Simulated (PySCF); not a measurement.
**One shape, several levels: C3H2O (propiolaldehyde)**

Aim: a comparison of 6 runs (BLYP/6-311+G**, M06-L/6-311+G**, PBE0/6-311+G**, SVWN5/6-311+G**, r2SCAN/6-311+G**, revPBE/6-311+G**) of C3H2O (propiolaldehyde). Input form: a Python script.

Program for the calculation: PySCF 2.14.0.

2 further runs of the same task are left out: 2 set aside as unsound or not needed. Runs told in other sessions of the task aren't counted.

**What is known from experiment.**

Propynal (HC≡C–CHO), free molecule: measured structure, rotational constants and dipole moment

Rotational spectroscopy gives the most precise data. A least-squares fit to Fourier-transform microwave and millimetre-wave lines of the main isotopologue in the gas phase, new lines being combined with literature ones, yields A = 68035.25798 ± 0.00032 MHz, B = 4826.223741 ± 0.000022 MHz and C = 4499.591856 ± 0.000023 MHz (S reduction, Iʳ representation) [2]. An earlier fit tabulated beside it differs by about 1 kHz in A and 0.1 kHz in B and C [2]. The constants belong to the ground vibrational state, and zero-point motion changes them by far more than these uncertainties, so constants computed from an equilibrium geometry need a vibrational correction before comparison.

Electron diffraction on the gas, analysed together with microwave data, gives the individual bond lengths and angles. A reference work lists these thermal-average (r_g) distances from a 1972 study: C≡C 1.211 ± 0.006 Å, C=O 1.214 ± 0.005 Å, C–C 1.4527 ± 0.0023 Å, acetylenic C–H 1.085 ± 0.007 Å and aldehyde C–H 1.130 ± 0.006 Å [1]. The C≡C and C=O lengths differ by less than their uncertainties, whereas the aldehyde C–H bond is clearly longer than the acetylenic one.

The angles from the same study refer to the zero-point average structure: C–C=O is 124.2 ± 0.2°, O=C–H 122.1 ± 0.8° and C≡C–C 178.6 ± 0.3° [1]. The chain is thus slightly bent, with the triple bond anti to C=O [1]. Because distances and angles are averaged differently, they do not form a single consistent geometry.

For the total electric dipole moment, a reference work gives 2.47 D [3], slightly above the usual value of about 2.4 D.

Sources

[1] a printed reference work, on gas-phase structures of small organic molecules
[2] "High Spectral Resolution Observations of Propynal (HCCCHO) towards TMC-1 from the GOTHAM Large Program on the Green Bank Telescope" (2024, arXiv:2409.16435)
[3] a printed reference work, on electric dipole moments of carbon-containing molecules

The runs below aren't set against these values.

### Step 1. The molecule

C3H2O has 6 atoms, charge 0, and is taken as a singlet. As SMILES, `C#CC=O`. The coordinates come from a PBE0-D4/def2-TZVP relaxation.

Bond lengths: C1–C2 1.202 Å, C2–C3 1.444 Å, C3–O4 1.202 Å, C1–H5 1.066 Å, C3–H6 1.106 Å. Angles: C1–C2–C3 177.4°, C2–C3–O4 123.9°, C2–C1–H5 178.9°, C2–C3–H6 114.4°, O4–C3–H6 121.7°.

### Step 2. The energy at BLYP/6-311+G(d,p) (run 1)

calc.py reads:

```python
# C#CC=O
from pyscf import gto, dft

mol = gto.Mole()
mol.atom = '''
C     -0.684270     2.018794    -1.949819
C     -0.181792     0.388528    -0.450889
C      0.515517    -1.502143     1.387815
O     -0.603012    -3.458010     1.680722
H     -1.158969     3.443837    -3.290958
H      2.192082    -1.012326     2.536012
'''
mol.spin = 0
mol.verbose = 4
mol.unit = 'bohr'
mol.max_memory = 1860
mol.basis = '6-311+g**'
mol.build()

calc0 = dft.RKS(mol)
calc0.xc = 'blyp'
calc0.grids.level = 5
calc0.conv_tol = 1e-10
calc0.kernel()
if not calc0.converged:
    calc0 = calc0.newton().run(calc0.mo_coeff, calc0.mo_occ)

e_tot = calc0.e_tot
print('Final energy', e_tot)
```

Launch:

```sh
$ OMP_NUM_THREADS=1 python calc.py
```

The log of the run:

```text
<dir> SyntaxWarning: invalid escape sequence '\W'
  S = {(paw_set(r)[0], bool(re.search(r"spin_orbit\W+true|paw_fr", str((r.get("files") or {}).get("input") or "")) or re.search("(?i)spin.orbit\W+(value\W+)?(true|yes)|value\W+spin-orbit", json.dumps(r.get("inputs"), default=str)))) for r in records}

PySCF version 2.14.0

[... 80 lines left out ...]
converged SCF energy = -190.663313000889
Final energy -190.66331300088888
```

Run time: 18 s. Hardware: 1 thread of Arm Neoverse V1, shared host; peak memory 0.49 GiB.

### Step 3. The energy at M06-L/6-311+G(d,p) (run 2)

calc.py reads:

```python
# C#CC=O
from pyscf import gto, dft

mol = gto.M(
    atom='''
C     -0.684270     2.018794    -1.949819
C     -0.181792     0.388528    -0.450889
C      0.515517    -1.502143     1.387815
O     -0.603012    -3.458010     1.680722
H     -1.158969     3.443837    -3.290958
H      2.192082    -1.012326     2.536012
''',
    basis='6-311+g**',
    unit='bohr',
    verbose=3,
    max_memory=1860,
)

mf = dft.RKS(mol, xc='m06-l')
mf.grids.level = 5
mf.conv_tol = 1e-10
mf.kernel()
if not mf.converged:
    mf = mf.newton().run(mf.mo_coeff, mf.mo_occ)

e_tot = mf.e_tot
print('E = %.10f Eh' % e_tot)
```

Launch:

```sh
$ OMP_NUM_THREADS=1 python calc.py
```

The log of the run:

```text
<dir> SyntaxWarning: invalid escape sequence '\W'
  S = {(paw_set(r)[0], bool(re.search(r"spin_orbit\W+true|paw_fr", str((r.get("files") or {}).get("input") or "")) or re.search("(?i)spin.orbit\W+(value\W+)?(true|yes)|value\W+spin-orbit", json.dumps(r.get("inputs"), default=str)))) for r in records}
converged SCF energy = -190.67741008736
E = -190.6774100874 Eh
```

Wall time 70 s (1 thread of Arm Neoverse V1, shared host); peak memory 0.55 GiB.

Runs 3 to 5 aren't shown in full; the table further down has their settings and results.

### Step 4. The energy at revPBE/6-311+G(d,p) (run 6)

run.py reads:

```python
from pyscf import gto, dft

system = gto.M(
    atom=[
    ('C', (-0.362100, 1.068300, -1.031800)),
    ('C', (-0.096200, 0.205600, -0.238600)),
    ('C', (0.272800, -0.794900, 0.734400)),
    ('O', (-0.319100, -1.829900, 0.889400)),
    ('H', (-0.613300, 1.822400, -1.741500)),
    ('H', (1.160000, -0.535700, 1.342000)),
],
    basis='6-311+g**',
    max_memory=1860,
    charge=0,
    verbose=4,
)

calc0 = dft.RKS(system)
calc0.xc = 'revpbe'
calc0.grids.level = 5
calc0.conv_tol = 1e-10
calc0.kernel()
if not calc0.converged:
    calc0 = calc0.newton().run(calc0.mo_coeff, calc0.mo_occ)

etot = calc0.e_tot
print(f'total energy: {etot:.8f} hartree')
```

Launch:

```sh
$ OMP_NUM_THREADS=1 python run.py
```

The log of the run:

```text
<dir> SyntaxWarning: invalid escape sequence '\W'
  S = {(paw_set(r)[0], bool(re.search(r"spin_orbit\W+true|paw_fr", str((r.get("files") or {}).get("input") or "")) or re.search("(?i)spin.orbit\W+(value\W+)?(true|yes)|value\W+spin-orbit", json.dumps(r.get("inputs"), default=str)))) for r in records}

PySCF version 2.14.0

[... 80 lines left out ...]
converged SCF energy = -190.655632441469
total energy: -190.65563244 hartree
```

It took 18 s on 1 thread of Arm Neoverse V1, shared host; peak memory 0.49 GiB.

### Step 5. The series

| run | level | energy (Eh) | dipole moment (D) | HOMO energy (eV) | LUMO energy (eV) | wall time |
| --- | --- | --- | --- | --- | --- | --- |
| 1 | BLYP/6-311+G** | -190.663313 | 2.97 | -6.46 | -3.14 | 18 s |
| 2 | M06-L/6-311+G** | -190.677410 | 2.88 | -6.86 | -3.02 | 70 s |
| 3 | PBE0/6-311+G** | -190.476828 | 3.04 | -8.26 | -2.25 | 29 s |
| 4 | SVWN5/6-311+G** | -189.102870 | 3.03 | -6.66 | -3.54 | 20 s |
| 5 | r2SCAN/6-311+G** | -190.593805 | 3.02 | -6.89 | -3.12 | 72 s |
| 6 | revPBE/6-311+G** | -190.655632 | 2.90 | -6.48 | -3.19 | 18 s |

### Step 6. Outcome

| quantity | value |
| --- | --- |
| run 6: total energy | -190.65563 Eh |
| run 6: dipole moment | 2.90 D |
| run 6: HOMO energy | -6.48 eV |
| run 6: LUMO energy | -3.19 eV |
| run 6: HOMO–LUMO gap | 3.29 eV |

**Reading.** The dipole moment (its size) runs from 2.88 D (M06-L/6-311+G**) to 3.04 D (PBE0/6-311+G**). The HOMO–LUMO gap runs from 3.12 eV (SVWN5/6-311+G**) to 6.01 eV (PBE0/6-311+G**). Totals of different functionals can't be ranked against each other. All runs together took 3.8 min, the longest 72 s.
